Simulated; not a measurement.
# BH (SMILES [BH]) at 6 levels

Wanted: a comparison of 6 runs (HF/3-21G, UPBE0/3-21G, UB3LYP/def2-TZVP, UPBE0/def2-TZVP, BCCD(T)/3-21G, CCSDT(Q)/3-21G) of BH. 

The calculation is run with an electronic-structure code.

60 further runs of the same task are left out: 60 set aside as unsound or not needed.

**Experimental background.**

The sharpest test is rotational. For ¹¹BH in its ground state, X¹Σ⁺ (v=0), the J=1–0 transition lies at 708309.211 MHz with hyperfine structure removed, uncertain by 9 kHz [5]. It was measured by millimetre-wave spectroscopy with fluorescence detection, in a supersonic beam made by photodissociating diborane in argon [5]. The frequency is close to 2B₀, not B₀ itself.

The same work gives ground-state ¹¹B constants: a quadrupole coupling eq₀Q of −6.43 ± 0.05 MHz and a nuclear spin-rotation constant of 0.410 ± 0.005 MHz [5]. Both test a calculation to about 1%.

Constants for the excited A¹Π (v=0) state come from fitting six components to the optical R(0) line [5] and are much coarser. The ¹¹B quadrupole couplings are eq₀Q = 30 ± 6 MHz and eq₂Q = −27 ± 6 MHz [5], good only for a rough comparison, and the sign and size of eq₂Q depend on the convention used to define it. The nuclear spin–electron orbital constants are 108 ± 11 MHz for ¹¹B and 36 ± 5 MHz for ¹H [5].

Reference works give a bond length of 1.232 Å [4] or 1.233 Å [6], and a harmonic frequency ωₑ of 2366.9 cm⁻¹ [4]. The latter compares directly with a computed harmonic frequency, not with an observed fundamental.

The compiled thermochemistry is looser. The standard enthalpy of formation of the gas is given as 443 ± 8 kJ/mol [1]; an older figure is 449.61 kJ/mol at 298 K [2, 3], with 446.4 kJ/mol at 0 K [3]. The older 298 K figure falls within the uncertainty of the first, so these values cannot separate methods that differ by a few kJ/mol.

The compiled bond enthalpy at 298 K is 79 ± 1 kcal/mol [7], and the atomization energy is 79.1 kcal/mol [8]. Both are old and appear low, since later work gives about 82 kcal/mol.

Zero-point motion, absent from a static calculation, lowers the dissociation energy by roughly 3 kcal/mol and the rotational frequency by roughly 2%.

Sources

[1] a printed reference work, on thermochemical and electrochemical data tables
[2] a printed reference work, on thermochemical data of aluminium and boron compounds
[3] a printed reference work, on gas-phase heats of formation of small molecules
[4] a printed reference work, on ab initio calculations of small molecule properties
[5] "Vibrational branching ratios and hyperfine structure of $^{11}$BH and its suitability for laser cooling" (2014, arXiv:1404.6174)
[6] a printed reference work, on bond force constants and lengths of diatomic molecules
[7] a printed reference work, on ionic radii and diatomic bond strengths tables
[8] a printed reference work, on bond energies and atomization of binary compounds

This is context; the session makes no direct comparison.

### Step 1. The system as given

The species is BH (2 atoms), meant as a singlet with charge 0. SMILES: `[BH]`. The H2–B1 distance was set to 2.465 Å, away from the relaxed value.

### Step 2. The energy at HF/3-21G (run 1)

The input, input.yaml:

```yaml
crystal:
  periodic: [false, false, false]
  atoms:
    - {symbol: B, position_ang: [0.000000, 0.000000, -1.232400]}
    - {symbol: H, position_ang: [0.000000, 0.000000, 1.232400]}
basis:
  gaussian: {orbitals: 3-21G.json}
hamiltonian: {xc: hf}
accuracy: high
```

The basis set 3-21G is read from a file made from the Basis Set Exchange's data (not shown).

Started as:

```sh
$ dft run input.yaml --threads 1 --pin off --max-ram 2610MiB --events-out events.jsonl --progress --plain --runs-dir runs
```

Log:

```text
Warning: RAYON_NUM_THREADS=1 ignored (pool sized by the plan → 1); use --threads N
Functional definition: HF
  name "HF"
  exchange = exact_x
  correlation = 0
209 factors; integrals over basis functions are off by at most 1.1e-8 eV
mean field evaluation 1: about -674.1021 eV, gradient 1.3e1 eV
mean field evaluation 2: about -674.1027 eV, gradient 1.3e1 eV
mean field evaluation 4: about -676.0839 eV, gradient 9.9e-1 eV
mean field evaluation 8: about -676.0889 eV, gradient 7.2e-4 eV
mean field -676.08894412 eV, -24.8458104270 hartree, gradient 6.9e-8 eV, S^2 0.000000; 0 other end points of the search recorded, 0 dependent functions left out
reference -676.08894412 eV, -24.8458104270 hartree; 3, 3 occupied and 8, 8 virtual orbitals, 209 factors
Total energy: -676.08894412 eV, -24.8458104270 hartree
```

Run time: 0.06 s. Hardware: 1 thread of Arm Neoverse V1, shared host.

### Step 3. A single-point energy at UPBE0/3-21G (run 2)

The input, run.yaml:

```yaml
crystal:
  periodic: [false, false, false]
  atoms:
    - symbol: B
      position_ang: [0.000000, 0.000000, -1.232400]
    - symbol: H
      position_ang: [0.000000, 0.000000, 1.232400]
basis:
  gaussian: {orbitals: 3-21G.json}
magnetization: {spin_polarized: true, initial_magnetization: 0}
accuracy: high
hamiltonian: {xc: pbe0}
```

The basis set 3-21G is read from a file made from the Basis Set Exchange's data (not shown).

Started as:

```sh
$ dft run run.yaml --threads 1 --pin off --max-ram 2610MiB --events-out events.jsonl --progress --plain --runs-dir runs
```

Log:

```text
Warning: RAYON_NUM_THREADS=1 ignored (pool sized by the plan → 1); use --threads N
Functional definition: PBE0
  name "PBE0"
  parameter a = 0.25
  parameter kappa = 0.804
  parameter beta = 0.06672455060314922
  exchange = (1 - a)*pbe_x(kappa = kappa, mu = beta*pi^2/3) + a*exact_x
  correlation = pbe_c(beta = beta)
209 factors; integrals over basis functions are off by at most 1.1e-8 eV
mean field evaluation 1: about -677.6596 eV, gradient 1.1e1 eV
mean field evaluation 2: about -671.7227 eV, gradient 2.0e1 eV
mean field evaluation 4: about -679.8704 eV, gradient 6.4e-2 eV
mean field evaluation 8: about -679.8695 eV, gradient 2.0e-2 eV
mean field evaluation 16: about -679.8695 eV, gradient 1.0e-7 eV
mean field evaluation 32: about -680.0437 eV, gradient 2.6e-8 eV
mean field evaluation 64: about -680.0437 eV, gradient 6.8e-7 eV
mean field -680.04368913 eV, -24.9911446254 hartree, gradient 1.7e-8 eV, S^2 0.511618; 4 other end points of the search recorded, 0 dependent functions left out
reference -680.04369058 eV, -24.9911446787 hartree; 3, 3 occupied and 8, 8 virtual orbitals, 209 factors
Total energy: -680.04369058 eV, -24.9911446787 hartree
```

It took 1.3 s on 1 thread of Arm Neoverse V1, shared host.

### Step 4. A single-point energy at UB3LYP/def2-TZVP (run 3)

The input, job.yaml:

```yaml
crystal:
  periodic: [false, false, false]
  atoms:
    - {symbol: B, position_ang: [0.000000, 0.000000, -1.232400]}
    - {symbol: H, position_ang: [0.000000, 0.000000, 1.232400]}
basis:
  gaussian: {orbitals: def2-TZVP}
magnetization: {spin_polarized: true}
hamiltonian: {xc: {name: B3LYP}}
accuracy: high
```

Started as:

```sh
$ dft run job.yaml --threads 1 --pin off --max-ram 2610MiB --events-out events.jsonl --progress --plain --runs-dir runs
```

Log:

```text
Warning: RAYON_NUM_THREADS=1 ignored (pool sized by the plan → 1); use --threads N
Functional definition: B3LYP
  name "B3LYP"
  parameter a0 = 0.2
  parameter ax = 0.72
  parameter ac = 0.81
  exchange = (1 - a0 - ax)*slater_x + ax*b88_x + a0*exact_x
  correlation = (1 - ac)*vwn_rpa_c + ac*lyp_c
465 factors; integrals over basis functions are off by at most 5.4e-9 eV
mean field evaluation 1: about -683.1950 eV, gradient 1.1e1 eV
mean field evaluation 2: about -675.5664 eV, gradient 2.2e1 eV
mean field evaluation 4: about -685.3958 eV, gradient 6.9e-1 eV
mean field evaluation 8: about -685.3998 eV, gradient 3.0e-2 eV
mean field evaluation 16: about -685.3998 eV, gradient 3.8e-8 eV
mean field evaluation 32: about -680.2752 eV, gradient 1.0e1 eV
mean field -685.50406707 eV, -25.1918098136 hartree, gradient 8.0e-9 eV, S^2 0.394082; 3 other end points of the search recorded, 0 dependent functions left out
reference -685.50409574 eV, -25.1918108670 hartree; 3, 3 occupied and 34, 34 virtual orbitals, 465 factors
Total energy: -685.50409574 eV, -25.1918108670 hartree
```

Run time: 1.9 s. Hardware: 1 thread of Arm Neoverse V1, shared host.

Runs 4 to 5 aren't shown in full; the table further down has their settings and results.

### Step 5. The energy at CCSDT(Q)/3-21G (run 6)

The input, molecule.yaml:

```yaml
crystal:
  periodic: [false, false, false]
  atoms:
    - {symbol: B, position_ang: [0.000000, 0.000000, -1.232400]}
    - {symbol: H, position_ang: [0.000000, 0.000000, 1.232400]}
basis:
  gaussian:
    orbitals: 3-21G.json
correlation:
  method: ccsdt_q
  frozen_orbitals: {B: 1, H: 0}
accuracy: high
scf:
  omitted_lower_state_checks: [cluster_reference, increment]
```

The basis set 3-21G is read from a file made from the Basis Set Exchange's data (not shown).

Started as:

```sh
$ dft run molecule.yaml --threads 1 --pin off --max-ram 2610MiB --events-out events.jsonl --progress --plain --runs-dir runs
```

Log, cut to the lines that bear on the results:

```text
Warning: RAYON_NUM_THREADS=1 ignored (pool sized by the plan → 1); use --threads N
Functional definition: HF
  name "HF"
[...]
209 factors; integrals over basis functions are off by at most 1.1e-8 eV
[...]
mean field -676.08894412 eV, -24.8458104270 hartree, gradient 6.9e-8 eV, S^2 0.000000; 0 other end points of the search recorded, 0 dependent functions left out; unrestricted orbitals would lower it
1 core orbitals not correlated: weight in the atoms' cores, before any rotation towards them, 1.000 or more for the frozen orbitals, at most 0.000 for the correlated occupied ones
reference -676.08894412 eV, -24.8458104270 hartree; 2, 2 occupied and 8, 8 virtual orbitals, 209 factors
second order -1.58099912 eV of doubles, -0.00000000 eV of singles
cycle   1  -2.08349807 eV  change   -6.2e-1 eV  update   1.2e-1
[...]
cycle  23  -2.93911929 eV  change  -2.5e-10 eV  update  1.1e-10
perturbative correction 0.00127003 eV, 0.0000466726 hartree
WARN: these amplitudes may be one of several solutions (largest doubles amplitude 0.43, level shift 1.08 eV)
Total energy: -679.02679339 eV, -24.9537743962 hartree
Checks for a lower state left out: cluster_reference, increment
```

It took 0.18 s on 1 thread of Arm Neoverse V1, shared host.

### Step 6. Overview of the runs

| run | level | frozen core orbitals | energy (Eh) | wall time |
| --- | --- | --- | --- | --- |
| 1 | HF/3-21G | – | -24.845810 | 0.06 s |
| 2 | UPBE0/3-21G | – | -24.991145 | 1.3 s |
| 3 | UB3LYP/def2-TZVP | – | -25.191811 | 1.9 s |
| 4 | UPBE0/def2-TZVP | – | -25.139973 | 1.9 s |
| 5 | BCCD(T)/3-21G | 1 | -24.953438 | 0.16 s |
| 6 | CCSDT(Q)/3-21G | 1 | -24.953774 | 0.18 s |

### Step 7. What came out

```
                                         quantity         value
                              run 6: total energy  -24.95377 Eh
run 6: correlation energy (1 core orbital frozen)    -108.0 mEh
                             run 6: T1 diagnostic         0.051
```

Below the HF energy at the same shape and in the same basis (3-21G): BCCD(T) -107.6 mEh; CCSDT(Q) -108.0 mEh. Totals of different functionals can't be ranked against each other. In runs 5, 6 the log says that unrestricted orbitals would lower the reference, so the values rest on an unstable closed-shell determinant (other closed-shell runs at this shape may share the fault). Spin contamination of the reference: run 2 ⟨S²⟩ = 0.51, run 4 ⟨S²⟩ = 0.48, run 3 ⟨S²⟩ = 0.39. All runs together took 5.5 s, the longest 1.9 s.
